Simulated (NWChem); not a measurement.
# S2 (sulfur dimer) at UB1B95-D3(BJ)/aug-cc-pVTZ (density fitting with weigend coulomb fitting)

What is the vertical electron affinity of S2 (sulfur dimer) at UB1B95-D3(BJ)/aug-cc-pVTZ (density fitting with weigend coulomb fitting)? 

The results are computed with NWChem 7.3.0.

1 further run of the same task is left out (set aside as unsound or not needed).

**Experimental background.**

Reference works put the equilibrium bond length of gaseous S₂ at 1.889 Å [7] and, rounded, 1.89 Å [8]. The harmonic stretching constant is 725.68 cm⁻¹ for ³²S₂ [7], with 725.6 cm⁻¹ also tabulated [8]; both are harmonic constants, not observed fundamentals. For dissociation into two sulfur atoms, compilations give 102.6 kcal/mol at 298 K [4], a figure that recurs as the S–S bond energy [5], and a D₀ of 4.38 eV [6]. D₀ is counted from the lowest vibrational level to ground-state atoms. A well depth calculated without spin-orbit coupling should therefore exceed it by about 0.09 eV, half from zero-point energy and half from the spin-orbit splitting of the atoms. The compiled enthalpy of formation of the gas is 30.80 ± 0.2 kcal/mol at 0 K [1] and 31.02 kcal/mol at 298.15 K, the latter relative to rhombic sulfur [2]; a third table has 129.03 kJ/mol [3], which falls between them. These enthalpies involve the solid element as well as the molecule, so the dissociation energy is the more direct comparison for a molecular calculation.

The first ionisation energy is compiled as 9.36 eV [9] and 9.4 eV [8], while a photoelectron value of 9.38 eV is quoted from earlier work [10]. The compiled electron affinity is 1.66 eV [11]. Double ionisation was measured by electron-ion coincidence spectroscopy on an effusive vapour from heated HgS, with ion selection used to exclude mercury contamination [10]. Spectra taken at photon energies of 40.81 and 90 eV were very similar and place vertical double ionisation at 27.3 ± 0.8 eV, leading to the ¹Σg⁺ state formed by removing the two outermost πg electrons [10]. By comparison with calculations, the next two dication states were assigned as 1 ³Σu⁺, a weak shoulder with an energy of 28.8 ± 0.8 eV, and 1 ³Δu, a stronger peak near 30.0 ± 0.8 eV [10]. In the charge-separated channel, which yields S⁺ + S⁺, the most prominent feature lies at 30.9 ± 0.8 eV and was identified as 1 ³Πg [10]. The error ranges of neighbouring dication states overlap.

Sources

[1] a printed reference work, on enthalpies of formation of small gas molecules
[2] a printed reference work, on heats and free energies of formation of compounds
[3] a printed reference work, on thermochemical and exergy tables of inorganic chemicals
[4] a printed reference work, on bond dissociation energies of gaseous molecules
[5] a printed reference work, on lone pairs, electronegativity and diatomic bond energies
[6] a printed reference work, on spectroscopic constants of diatomic molecules
[7] a printed reference work, on spectroscopic constants of diatomic molecules
[8] a printed reference work, on atomic polarizabilities and spectroscopic constants of diatomic molecules
[9] a printed reference work, on ionic radii, ionisation potentials and electron affinities
[10] "An experimental and theoretical characterization of the electronic structure of doubly ionised disulfur" (2022, doi:10.1038/s41598-022-16327-8)
[11] a printed reference work, on molecular dipole moments, polarizabilities and electron affinities

This is context; the session makes no direct comparison.

**1. The structure to begin with**

The species is S2 (2 atoms), meant as a triplet with charge 0. As SMILES, `S=S`. The bond length is the measured one.

Bond lengths: S1–S2 1.889 Å.

**2. Energy and forces at UB1B95-D3(BJ)/aug-cc-pVTZ (density fitting with weigend coulomb fitting)**

s2.nw reads:

```
start s2
memory stack 880 mb heap 220 mb global 1100 mb
geometry units angstrom
  zmatrix
    S
    S 1 1.8892
  end
end
basis "ao basis" spherical bse
  * library aug-cc-pVTZ
end
basis "cd basis" spherical
  * library "weigend coulomb fitting"
end
dft
  xc b1b95
  mult 3
  disp vdw 4
  grid fine
  convergence energy 1e-08
  maxiter 150
  mulliken
end
task dft gradient
```

On the command line:

```sh
$ nwchem s2.nw > s2.out
```

What it wrote:

```text
Northwest Computational Chemistry Package (NWChem) 7.3.0
             --------------------------------------------------------

           Job information
           ---------------

    nwchem branch   = 7.3.0
    use scalapack   = T
    input           = s2.nw
    prefix          = s2.
    data base       = ./s2.db
    status          = startup
    nproc           =        1

           Memory information
           ------------------

    heap     =     28835834 doubles =      220.0 Mbytes
    stack    =    115343359 doubles =      880.0 Mbytes
    global   =    144179200 doubles =     1100.0 Mbytes (distinct from heap & stack)
    total    =    288358393 doubles =     2200.0 Mbytes
    verify   = yes
    hardfail = no

           Directory information
           ---------------------

  0 permanent = .
  0 scratch   = .

                                NWChem Input Module
                                -------------------

 Scaling coordinates for geometry "geometry" by  1.889725989
 (inverse scale =  0.529177249)

 ORDER OF PRIMARY AXIS IS BEING SET TO 4
 D4H symmetry detected

                             Geometry "geometry" -> ""
                             -------------------------

 Output coordinates in angstroms (scale by  1.889725989 to convert to a.u.)

  No.       Tag          Charge          X              Y              Z
 ---- ---------------- ---------- -------------- -------------- --------------
    1 S                   16.0000     0.00000000     0.00000000    -0.94460000
    2 S                   16.0000     0.00000000     0.00000000     0.94460000

      Atomic Mass
      -----------

      S                 31.972070

 Effective nuclear repulsion energy (a.u.)      71.7072706669

            Nuclear Dipole moment (a.u.)
            ----------------------------
        X                 Y               Z
 ---------------- ---------------- ----------------
     0.0000000000     0.0000000000     0.0000000000

      Symmetry information
      --------------------

 Group name             D4h
 Group number             28
 Group order              16
 No. of unique centers     1

      Symmetry unique atoms

     1

                                Z-matrix (user)
                                --------

 Units are Angstrom for bonds and degrees for angles

      Type          Name      I     J     K     L     M      Value
      ----------- --------  ----- ----- ----- ----- ----- ----------
    1 Stretch                  2     1                       1.88920

            XYZ format geometry
            -------------------
     2
 geometry
 S                     0.00000000     0.00000000    -0.94460000
 S                     0.00000000     0.00000000     0.94460000

 ==============================================================================
                                internuclear distances
 ------------------------------------------------------------------------------
       center one      |      center two      | atomic units |  angstroms
 ------------------------------------------------------------------------------
    2 S                |   1 S                |     3.57007  |     1.88920
 ------------------------------------------------------------------------------
                         number of included internuclear distances:          1
 ==============================================================================

 Summary of "ao basis" -> "" (spherical)
 ------------------------------------------------------------------------------
       Tag                 Description            Shells   Functions and Types
 ---------------- ------------------------------  ------  ---------------------
 *                        aug-cc-pVTZ                 on all atoms

 Summary of "cd basis" -> "" (spherical)
 ------------------------------------------------------------------------------
       Tag                 Description            Shells   Functions and Types
 ---------------- ------------------------------  ------  ---------------------
 *                  weigend coulomb fitting           on all atoms

                                 NWChem DFT Module
                                 -----------------

                      Basis "ao basis" -> "ao basis" (spherical)
                      -----
  [basis functions not shown]

 Summary of "ao basis" -> "ao basis" (spherical)
 ------------------------------------------------------------------------------
       Tag                 Description            Shells   Functions and Types
 ---------------- ------------------------------  ------  ---------------------
 S                        aug-cc-pVTZ               16       50   6s5p3d2f

                      Basis "cd basis" -> "cd basis" (spherical)
                      -----
  [basis functions not shown]

 Summary of "cd basis" -> "cd basis" (spherical)
 ------------------------------------------------------------------------------
       Tag                 Description            Shells   Functions and Types
 ---------------- ------------------------------  ------  ---------------------
 S                  weigend coulomb fitting         17       51   8s4p3d1f1g

 Summary of "ao basis" -> "ao basis" (spherical)
 ------------------------------------------------------------------------------
       Tag                 Description            Shells   Functions and Types
 ---------------- ------------------------------  ------  ---------------------
 S                        aug-cc-pVTZ               16       50   6s5p3d2f

      Symmetry analysis of basis
      --------------------------

[... 13 lines left out ...]
  convergence criterion.
[... 1 line left out ...]
  convergence criterion.
[... 18 lines left out ...]
          Convergence on energy requested:  1.00D-08
          Convergence on density requested:  1.00D-05
          Convergence on gradient requested:  5.00D-04
[... 18 lines left out ...]
          Spatial weights used:  Erf1
[... 1 line left out ...]
          Convergence Information
[... 1 line left out ...]
          Convergence aids based upon iterative change in
          total energy or number of iterations.
[... 36 lines left out ...]
 Total energy =    -795.185297
 1-e energy   =   -1241.703201
 2-e energy   =     374.810634
[... 4 lines left out ...]
 Warning - the HOMO and LUMO are degenerate and you are using symmetry.
 This can lead to non-variational energies and poor convergence.
[... 93 lines left out ...]
   convergence    iter        energy       DeltaE   RMS-Dens  Diis-err    time
[... 14 lines left out ...]
         Total DFT energy =     -796.503578899626
      One electron energy =    -1242.300981044532
           Coulomb energy =      425.534234763182
    Exchange-Corr. energy =      -51.441453446042
 Nuclear repulsion energy =       71.707270666908
[... 18 lines left out ...]
                    DFT Final Alpha Molecular Orbital Analysis
[... 950 lines left out ...]
                     DFT Final Beta Molecular Orbital Analysis
[... 979 lines left out ...]
    Atom       Charge   Shell Charges
 -----------   ------   -------------------------------------------------------
    1 S   16     1.00   0.00  0.00  0.00  0.01 -0.00 -0.00  0.00  0.22  0.45  0.11 -0.00  0.00  0.05  0.11  0.00  0.06
    2 S   16     1.00   0.00  0.00  0.00  0.01 -0.00 -0.00  0.00  0.22  0.45  0.11 -0.00  0.00  0.05  0.11  0.00  0.06

   alpha - beta orbital overlaps
   -----------------------------

   alpha      1      2      3      4      5      6      7      8      9     10
    beta      1      2      3      4      7      8     10      9      5      6
 overlap   1.000  1.000  1.000  1.000  0.956  0.956  0.937  0.937  1.000  1.000

   alpha     11     12     13     14     15     16     17     18     19     20
    beta     11     12     13     15     14     16     17     18     19     20
 overlap   0.999  1.000  0.999  0.777  0.777  0.922  0.922  0.990  0.999  0.832

   alpha     21     22     23     24     25     26     27     28     29     30
    beta     21     23     22     24     25     26     27     28     30     29
 overlap   0.832  0.990  0.999  0.998  0.998  0.999  0.999  0.999  0.850  0.850

   alpha     31     32     33     34     35     36     37     38     39     40
    beta     31     32     33     34     35     36     37     38     40     39
 overlap   0.999  0.998  0.998  0.721  0.721  1.000  0.716  0.716  0.932  0.932

   alpha     41     42     43     44     45     46     47     48     49     50
    beta     44     45     42     41     43     46     47     49     50     48
 overlap   0.998  0.998  0.879  0.878  1.000  0.752  0.752  0.998  0.998  0.998

   alpha     51     52     53     54     55     56     57     58     59     60
    beta     52     51     53     54     56     55     58     57     59     60
 overlap   0.999  0.999  0.842  0.842  0.998  0.998  0.975  0.975  1.000  0.785

   alpha     61     62     63     64     65     66     67     68     69     70
    beta     61     62     63     64     66     65     67     68     69     70
 overlap   0.785  1.000  1.000  1.000  0.806  0.806  1.000  1.000  1.000  1.000

   alpha     71     72     73     74     75     76     77     78     79     80
    beta     72     71     73     74     75     76     78     77     79     80
 overlap   0.714  0.714  1.000  1.000  1.000  1.000  0.765  0.765  1.000  1.000

   alpha     81     82     83     84     85     86     87     88     89     90
    beta     81     83     82     86     87     85     84     88     89     90
 overlap   1.000  0.906  0.906  0.825  0.825  0.905  0.905  0.975  0.975  1.000

   alpha     91     92     93     94     95     96     97     98     99    100
    beta     91     92     93     94     95     96     97     98     99    100
 overlap   1.000  0.758  0.758  1.000  0.710  0.710  1.000  1.000  1.000  1.000

     --------------------------
     Expectation value of S2:
     --------------------------
      <S2> =      2.0088 (Exact =     2.0000)

 center of mass
 --------------
 x =   0.00000000 y =   0.00000000 z =   0.00000000

 moments of inertia (a.u.)
 ------------------
         203.748445907536           0.000000000000           0.000000000000
           0.000000000000         203.748445907536           0.000000000000
           0.000000000000           0.000000000000           0.000000000000

     Multipole analysis of the density
     ---------------------------------

     L   x y z        total         alpha         beta         nuclear
     -   - - -        -----         -----         ----         -------
     0   0 0 0     -0.000000    -17.000000    -15.000000     32.000000

     1   1 0 0     -0.000000     -0.000000      0.000000      0.000000
[... 8 lines of this table left out ...]
     2   0 0 2    -17.803038    -65.295025    -54.471231    101.963218

            General Information
            -------------------
          SCF calculation type: DFT
          Wavefunction type:  spin polarized.
          No. of atoms     :     2
          No. of electrons :    32
           Alpha electrons :    17
            Beta electrons :    15
          Charge           :     0
          Spin multiplicity:     3
          Use of symmetry is: on ; symmetry adaption is: on
          Maximum number of iterations: 150
          AO basis - number of functions:   100
                     number of shells:    32
          A Charge density fitting basis will be used.
          CD basis - number of functions:   102
                     number of shells:    34
          Convergence on energy requested:  1.00D-08
          Convergence on density requested:  1.00D-05
          Convergence on gradient requested:  5.00D-04

              XC Information
              --------------
                        B1B95 Method XC Functional
                     Hartree-Fock (Exact) Exchange  0.280
                    Becke 1988 Exchange Functional  0.720
                         B95 Correlation Potential  1.000

             Grid Information
             ----------------
          Grid used for XC integration:  fine
          Radial quadrature: Mura-Knowles
          Angular quadrature: Lebedev.
          Tag              B.-S. Rad. Rad. Pts. Rad. Cut. Ang. Pts.
          ---              ---------- --------- --------- ---------
          S                   1.00      123          12.0       770
          Grid pruning is: on
          Number of quadrature shells:   123
          Spatial weights used:  Erf1

          Convergence Information
          -----------------------
          Convergence aids based upon iterative change in
          total energy or number of iterations.
          Levelshifting, if invoked, occurs when the
          HOMO/LUMO gap drops below (HL_TOL):  1.00D-02
          DIIS, if invoked, will attempt to extrapolate
          using up to (NFOCK): 10 stored Fock matrices.

                    Damping( 0%)  Levelshifting(0.5)       DIIS
                  --------------- ------------------- ---------------
          dE  on:    start            ASAP                start
          dE off:    2 iters        150 iters           150 iters

      Screening Tolerance Information
      -------------------------------
          Density screening/tol_rho:  1.00D-11
          AO Gaussian exp screening on grid/accAOfunc:  18
          CD Gaussian exp screening on grid/accCDfunc:  20
          XC Gaussian exp screening on grid/accXCfunc:  20
          Schwarz screening/accCoul:  1.00D-09

  int_init: cando_txs set to always be  F
  intd_init: cando_txs set to always be  F

                            NWChem DFT Gradient Module
                            --------------------------

  charge          =   0.00
  wavefunction    = open shell

  Using symmetry

                         DFT ENERGY GRADIENTS

    atom               coordinates                        gradient
                 x          y          z           x          y          z
   1 S       0.000000   0.000000  -1.785035    0.000000   0.000000   0.002443
   2 S       0.000000   0.000000   1.785035    0.000000   0.000000  -0.002443

                 ----------------------------------------
                 |  Time  |  1-e(secs)   |  2-e(secs)   |
                 ----------------------------------------
                 |  CPU   |       0.01   |      13.83   |
                 ----------------------------------------
                 |  WALL  |       0.01   |      13.83   |
                 ----------------------------------------

 Task  times  cpu:       46.5s     wall:       46.5s
 Total times  cpu:       46.6s     wall:       46.6s
```

Wall time 48 s (1 thread of Intel Xeon Platinum 8259CL at 2.50GHz (Skylake/Cascade Lake), shared host); peak memory 0.13 GiB.

(Part 1 of 2 ends here.)
